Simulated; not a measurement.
# PBr₃: geometry at several levels

Aim: geometry at several levels, for PBr₃, with the cost of each level.

Computed with an electronic-structure code (the levels named in each step, unless a step's input says otherwise).

**The experiment to reproduce.**

The free $\mathrm{PBr_3}$ molecule is a trigonal pyramid of $C_{3v}$ symmetry, held together by three equivalent P–Br single bonds, with a lone pair on phosphorus; the values given here are compiled ones from reference works and refer to the gas. The bonds are $2.22$ Å long, as determined by electron diffraction or microwave spectroscopy [1], and the Br–P–Br angle in the vapour, from one or other of the same techniques, is $101.0^\circ$ [3]. The pyramid is only weakly polar, with a total dipole moment of $0.5$ D [4].

Its six vibrations give four fundamentals. The stretches lie at $390.0\ \mathrm{cm^{-1}}$ ($\nu_1$, $A_1$) and $384.4\ \mathrm{cm^{-1}}$ ($\nu_3$, $E$), the bends at $159.9\ \mathrm{cm^{-1}}$ ($\nu_2$, $A_1$) and $112.8\ \mathrm{cm^{-1}}$ ($\nu_4$, $E$) [2]. Since the two stretches are only $5.6\ \mathrm{cm^{-1}}$ apart, a calculation can easily reverse their order, and they are best matched by symmetry.

The strength of the bonds is expressed by a mean experimental bond energy of $63.4\ \mathrm{kcal\,mol^{-1}}$ [5], an average over the three bonds. Here spin–orbit coupling matters: it stabilises each free bromine atom, so that a calculation without it overestimates the energy per bond by some $3$ to $4\ \mathrm{kcal\,mol^{-1}}$, other errors aside.

Sources

[1] a printed reference work, on shapes of AB3 molecules and bond angles
[2] a printed reference work, on vibrational frequencies of pyramidal inorganic molecules and ions
[3] a printed reference work, on stereochemistry of main-group halides with lone pairs
[4] a printed reference work, on dielectric and surface properties of inorganic substances
[5] a printed reference work, on polar covalence and bond energies of gaseous halides

The values used for the comparison:

From NIST CCCBDB Release 22 (SRD 101), experimental dipoles, for the gas of Br3P: dipole moment 0.61 D.

How close the calculation comes is told below.

## (1) The system as given

Bond lengths: Br1–P2 2.222 Å, P2–Br3 2.224 Å, P2–Br4 2.224 Å. Angles: Br1–P2–Br3 101.0°, Br1–P2–Br4 100.9°, Br3–P2–Br4 100.8°.

As a file:

```xyz
4

Br    1.9730   -0.1426   -0.1376
P     0.0121    0.0106    0.8966
Br   -0.8690    1.7778   -0.1272
Br   -1.1106   -1.6407   -0.0828
```

## (2) A rough first relaxation, PBE-D4/def2-SVP

This run stands in another session on the same molecule. It ended at:

```xyz
4

Br    2.0233   -0.1456   -0.1358
P     0.0106    0.0104    0.8881
Br   -0.8898    1.8240   -0.1245
Br   -1.1386   -1.6836   -0.0788
```

## (3) Relaxation, r2SCAN-D4/def2-TZVPP

The input, input.yaml:

```yaml
crystal:
  periodic: [false, false, false]
  atoms:
    - { symbol: Br, position_ang: [2.02330939, -0.14559363, -0.13576942] }
    - { symbol: P, position_ang: [0.01055737, 0.01040018, 0.88811052] }
    - { symbol: Br, position_ang: [-0.88981525, 1.82398553, -0.12446713] }
    - { symbol: Br, position_ang: [-1.13856151, -1.68362208, -0.07877396] }
basis:
  gaussian: { orbitals: def2-TZVPP }
hamiltonian:
  xc: r2scan
  dispersion: d4
relax:
  f_tol: 0.002
  max_steps: 150
```

Started as:

```console
$ dft run input.yaml --threads 4 --pin off --max-ram 10240MiB --backend cpu --events-out ev --progress --plain --runs-dir out
```

The program printed:

```text
Warning: RAYON_NUM_THREADS=4 ignored (pool sized by the plan → 4); use --threads N
The last accepted step is kept in <dir> (removed where the run ends without a failure and the disk answers)
Engine: dft, x86_64-unknown-linux-gnu
Functional definition: r2SCAN
  parameter k0 = 0.174
  parameter k1 = 0.065
  parameter a1 = 4.9479
  exchange = r2scan_x(k0 = k0, k1 = k1, a1 = a1)
  correlation = r2scan_c
1415 factors; their error is unknown
mean field evaluation 1: about -219428.0322 eV, gradient 1.3e1 eV
mean field evaluation 2: about -219427.6916 eV, gradient 1.5e1 eV
mean field evaluation 4: about -219428.3189 eV, gradient 8.3e-1 eV
mean field evaluation 8: about -219428.2376 eV, gradient 2.1e-2 eV
mean field evaluation 16: about -219428.2376 eV, gradient 2.0e-5 eV
mean field -219428.23762946 eV, -8063.8389990814 hartree, gradient 2.0e-5 eV, S^2 0.000000; 0 other end points of the search recorded, 0 dependent functions left out
the calculation of the forces begins
reference -219428.23763875 eV, -8063.8389994226 hartree; 60, 60 occupied and 126, 126 virtual orbitals, 1415 factors
relax step   1: F+E_penalty+E_count = -219428.28059848 eV  Δ(F+E_penalty+E_count) = +0.000e0 eV  max|allowed force component| = 4.037e-1 eV/Å  Δτ_max = 0.0000 Å  (27 SCF iters, accepted)
these checks for a lower state are left out or cut short: starts, cluster_reference, orbital_swaps, neighbouring_geometries, increment
1415 factors; their error is unknown
mean field -219428.25228771 eV, -8063.8395377620 hartree, gradient 1.8e-5 eV, S^2 0.000000; 0 other end points of the search recorded, 0 dependent functions left out
the calculation of the forces begins
reference -219428.25229694 eV, -8063.8395381010 hartree; 60, 60 occupied and 126, 126 virtual orbitals, 1415 factors
relax step   2: F+E_penalty+E_count = -219428.29542176 eV  Δ(F+E_penalty+E_count) = -1.482e-2 eV  max|allowed force component| = 1.446e-1 eV/Å  Δτ_max = 0.0346 Å  (31 SCF iters, accepted)
these checks for a lower state are left out or cut short: starts, cluster_reference, orbital_swaps, neighbouring_geometries, increment
1415 factors; their error is unknown
mean field -219428.25312790 eV, -8063.8395686382 hartree, gradient 1.7e-5 eV, S^2 0.000000; 0 other end points of the search recorded, 0 dependent functions left out
the calculation of the forces begins
reference -219428.25313713 eV, -8063.8395689775 hartree; 60, 60 occupied and 126, 126 virtual orbitals, 1415 factors
relax step   3: F+E_penalty+E_count = -219428.29622357 eV  Δ(F+E_penalty+E_count) = -8.018e-4 eV  max|allowed force component| = 1.056e-1 eV/Å  Δτ_max = 0.0203 Å  (32 SCF iters, accepted)
these checks for a lower state are left out or cut short: starts, cluster_reference, orbital_swaps, neighbouring_geometries, increment
1415 factors; their error is unknown
mean field evaluation 32: about -219428.3358 eV, gradient 1.1e-3 eV
mean field -219428.25359639 eV, -8063.8395858551 hartree, gradient 1.9e-5 eV, S^2 0.000000; 0 other end points of the search recorded, 0 dependent functions left out
the calculation of the forces begins
reference -219428.25360562 eV, -8063.8395861944 hartree; 60, 60 occupied and 126, 126 virtual orbitals, 1415 factors
relax step   4: F+E_penalty+E_count = -219428.29670136 eV  Δ(F+E_penalty+E_count) = -4.778e-4 eV  max|allowed force component| = 9.167e-4 eV/Å  Δτ_max = 0.0075 Å  (33 SCF iters, accepted)
1415 factors; their error is unknown
mean field -219428.25359639 eV, -8063.8395858551 hartree, gradient 2.7e-5 eV, S^2 0.000000; 1 other end points of the search recorded, 0 dependent functions left out
the calculation of the forces begins
reference -219428.25360562 eV, -8063.8395861944 hartree; 60, 60 occupied and 126, 126 virtual orbitals, 1415 factors
Total energy: -219428.29671059 eV, -8063.8411702728 hartree
Atom 0 at     1.995558    -0.143640    -0.134393 Å, force    -0.000542     0.000039     0.000046 eV/Å
Atom 1 at     0.010418     0.010386     0.884811 Å, force    -0.000545     0.000039    -0.000650 eV/Å
Atom 2 at    -0.877613     1.798744    -0.123183 Å, force     0.000484    -0.000917     0.000316 eV/Å
Atom 3 at    -1.122873    -1.660320    -0.078134 Å, force     0.000603     0.000839     0.000288 eV/Å
Dipole moment:     0.000802     0.000919     0.075038 e Å
```

It took 11 s on 4 threads of Intel Xeon 6975P-C (Granite Rapids), shared host; peak memory 0.33 GiB.

Step by step:

```csv
step,energy from step 1 (eV),largest force component (eV/Å)
1,0.0000,0.4037
2,-0.0148,0.1446
3,-0.0156,0.1056
4,-0.0161,0.0009
```

Step 1 is the start.

Before: Bond lengths: Br1–P2 2.264 Å, P2–Br3 2.264 Å, P2–Br4 2.264 Å. Angles: Br1–P2–Br3 101.9°, Br1–P2–Br4 101.9°, Br3–P2–Br4 101.9°.

After: Bond lengths: Br1–P2 2.237 Å, P2–Br3 2.237 Å, P2–Br4 2.237 Å. Angles: Br1–P2–Br3 101.7°, Br1–P2–Br4 101.7°, Br3–P2–Br4 101.7°.

## (4) Relaxation, B3LYP-D4/def2-TZVPP

input.yaml: that of step 3 with these lines changed.

```diff
@@ -10,3 +10,3 @@
 hamiltonian:
-  xc: r2scan
+  xc: { name: B3LYP }
   dispersion: d4
```

Started as:

```console
$ dft run input.yaml --threads 4 --pin off --max-ram 10240MiB --backend cpu --events-out ev --progress --plain --runs-dir out
```

The program printed:

```text
Warning: RAYON_NUM_THREADS=4 ignored (pool sized by the plan → 4); use --threads N
The last accepted step is kept in <dir> (removed where the run ends without a failure and the disk answers)
Engine: dft, x86_64-unknown-linux-gnu
Functional definition: B3LYP
  parameter a0 = 0.2
  parameter ax = 0.72
  parameter ac = 0.81
  exchange = (1 - a0 - ax)*slater_x + ax*b88_x + a0*exact_x
  correlation = (1 - ac)*vwn_rpa_c + ac*lyp_c
1536 factors; their error is unknown
mean field evaluation 1: about -219431.1545 eV, gradient 1.6e1 eV
mean field evaluation 2: about -219430.1549 eV, gradient 2.4e1 eV
mean field evaluation 4: about -219431.6882 eV, gradient 4.2e-1 eV
mean field evaluation 8: about -219432.7296 eV, gradient 1.4e-1 eV
mean field evaluation 16: about -219432.7296 eV, gradient 4.0e-5 eV
mean field -219432.72964134 eV, -8064.0040774732 hartree, gradient 4.0e-5 eV, S^2 0.000000; 0 other end points of the search recorded, 0 dependent functions left out
the calculation of the forces begins
reference -219432.72988987 eV, -8064.0040866063 hartree; 60, 60 occupied and 126, 126 virtual orbitals, 1536 factors
relax step   1: F+E_penalty+E_count = -219433.08994699 eV  Δ(F+E_penalty+E_count) = +0.000e0 eV  max|allowed force component| = 1.828e-1 eV/Å  Δτ_max = 0.0000 Å  (26 SCF iters, accepted)
these checks for a lower state are left out or cut short: starts, cluster_reference, orbital_swaps, neighbouring_geometries, increment
1536 factors; their error is unknown
mean field -219432.73040709 eV, -8064.0041056138 hartree, gradient 5.8e-6 eV, S^2 0.000000; 0 other end points of the search recorded, 0 dependent functions left out
the calculation of the forces begins
reference -219432.73065455 eV, -8064.0041147077 hartree; 60, 60 occupied and 126, 126 virtual orbitals, 1536 factors
relax step   2: F+E_penalty+E_count = -219433.09369915 eV  Δ(F+E_penalty+E_count) = -3.752e-3 eV  max|allowed force component| = 9.361e-2 eV/Å  Δτ_max = 0.0219 Å  (31 SCF iters, accepted)
these checks for a lower state are left out or cut short: starts, cluster_reference, orbital_swaps, neighbouring_geometries, increment
1536 factors; their error is unknown
mean field -219432.73166221 eV, -8064.0041517386 hartree, gradient 5.4e-6 eV, S^2 0.000000; 0 other end points of the search recorded, 0 dependent functions left out
the calculation of the forces begins
reference -219432.73191001 eV, -8064.0041608450 hartree; 60, 60 occupied and 126, 126 virtual orbitals, 1536 factors
relax step   3: F+E_penalty+E_count = -219433.09417379 eV  Δ(F+E_penalty+E_count) = -4.746e-4 eV  max|allowed force component| = 6.575e-2 eV/Å  Δτ_max = 0.0138 Å  (31 SCF iters, accepted)
these checks for a lower state are left out or cut short: starts, cluster_reference, orbital_swaps, neighbouring_geometries, increment
1536 factors; their error is unknown
mean field evaluation 32: about -219431.6914 eV, gradient 6.8e-4 eV
mean field -219432.73173283 eV, -8064.0041543338 hartree, gradient 5.7e-6 eV, S^2 0.000000; 0 other end points of the search recorded, 0 dependent functions left out
the calculation of the forces begins
reference -219432.73198056 eV, -8064.0041634379 hartree; 60, 60 occupied and 126, 126 virtual orbitals, 1536 factors
relax step   4: F+E_penalty+E_count = -219433.09435290 eV  Δ(F+E_penalty+E_count) = -1.791e-4 eV  max|allowed force component| = 1.826e-4 eV/Å  Δτ_max = 0.0045 Å  (32 SCF iters, accepted)
1536 factors; their error is unknown
mean field -219432.73173283 eV, -8064.0041543338 hartree, gradient 5.7e-6 eV, S^2 0.000000; 1 other end points of the search recorded, 0 dependent functions left out
the calculation of the forces begins
reference -219432.73198056 eV, -8064.0041634379 hartree; 60, 60 occupied and 126, 126 virtual orbitals, 1536 factors
Total energy: -219433.09460063 eV, -8064.0174894796 hartree
Atom 0 at     2.007036    -0.144478    -0.136209 Å, force    -0.000060     0.000004    -0.000014 eV/Å
Atom 1 at     0.010506     0.010447     0.889901 Å, force    -0.000174     0.000013    -0.000126 eV/Å
Atom 2 at    -0.882685     1.809155    -0.124951 Å, force     0.000106    -0.000183     0.000073 eV/Å
Atom 3 at    -1.129366    -1.669954    -0.079641 Å, force     0.000129     0.000165     0.000067 eV/Å
Dipole moment:     0.001288     0.001283     0.105539 e Å
```

Run time: 15 s. Hardware: 4 threads of Intel Xeon 6975P-C (Granite Rapids), shared host; peak memory 0.76 GiB.

The steps of the relaxation:

```csv
step,E - E(step 1) (eV),largest force component (eV/Å)
1,0.0000,0.1828
2,-0.0038,0.0936
3,-0.0042,0.0658
4,-0.0044,0.0002
```

Step 1 is the start.

Before: Bond lengths: Br1–P2 2.264 Å, P2–Br3 2.264 Å, P2–Br4 2.264 Å. Angles: Br1–P2–Br3 101.9°, Br1–P2–Br4 101.9°, Br3–P2–Br4 101.9°.

After: Bond lengths: Br1–P2 2.250 Å, P2–Br3 2.250 Å, P2–Br4 2.250 Å. Angles: Br1–P2–Br3 101.6°, Br1–P2–Br4 101.6°, Br3–P2–Br4 101.6°.

## (5) Geometries side by side

| level | Br1–P2 (Å) | P2–Br3 (Å) | P2–Br4 (Å) | rotational constants (MHz) | dipole (D) | CPU time |
| --- | --- | --- | --- | --- | --- | --- |
| r2SCAN-D4/def2-TZVPP | 2.2368 | 2.2367 | 2.2367 | 1007.1, 1007, 532.42 | 0.36 | 41 s |
| B3LYP-D4/def2-TZVPP | 2.2501 | 2.2501 | 2.2501 | 995.44, 995.42, 526.32 | 0.51 | 56 s |

Constants are for the commonest isotopes at the equilibrium geometry; times are CPU times of the relaxations.

## (6) Results

| quantity | value |
| --- | --- |
| Br1–P2 at B3LYP-D4/def2-TZVPP | 2.250 Å |
| P2–Br3 at B3LYP-D4/def2-TZVPP | 2.250 Å |
| P2–Br4 at B3LYP-D4/def2-TZVPP | 2.250 Å |

In words: The Br–P distance spreads over 0.013 Å, from r2SCAN-D4/def2-TZVPP (shortest) to B3LYP-D4/def2-TZVPP. Measured dipole moment of Br3P: 0.61 D (NIST CCCBDB Release 22 (SRD 101), experimental dipoles). This calculation gives 0.51 D (-16.9 %). That is B3LYP-D4/def2-TZVPP.
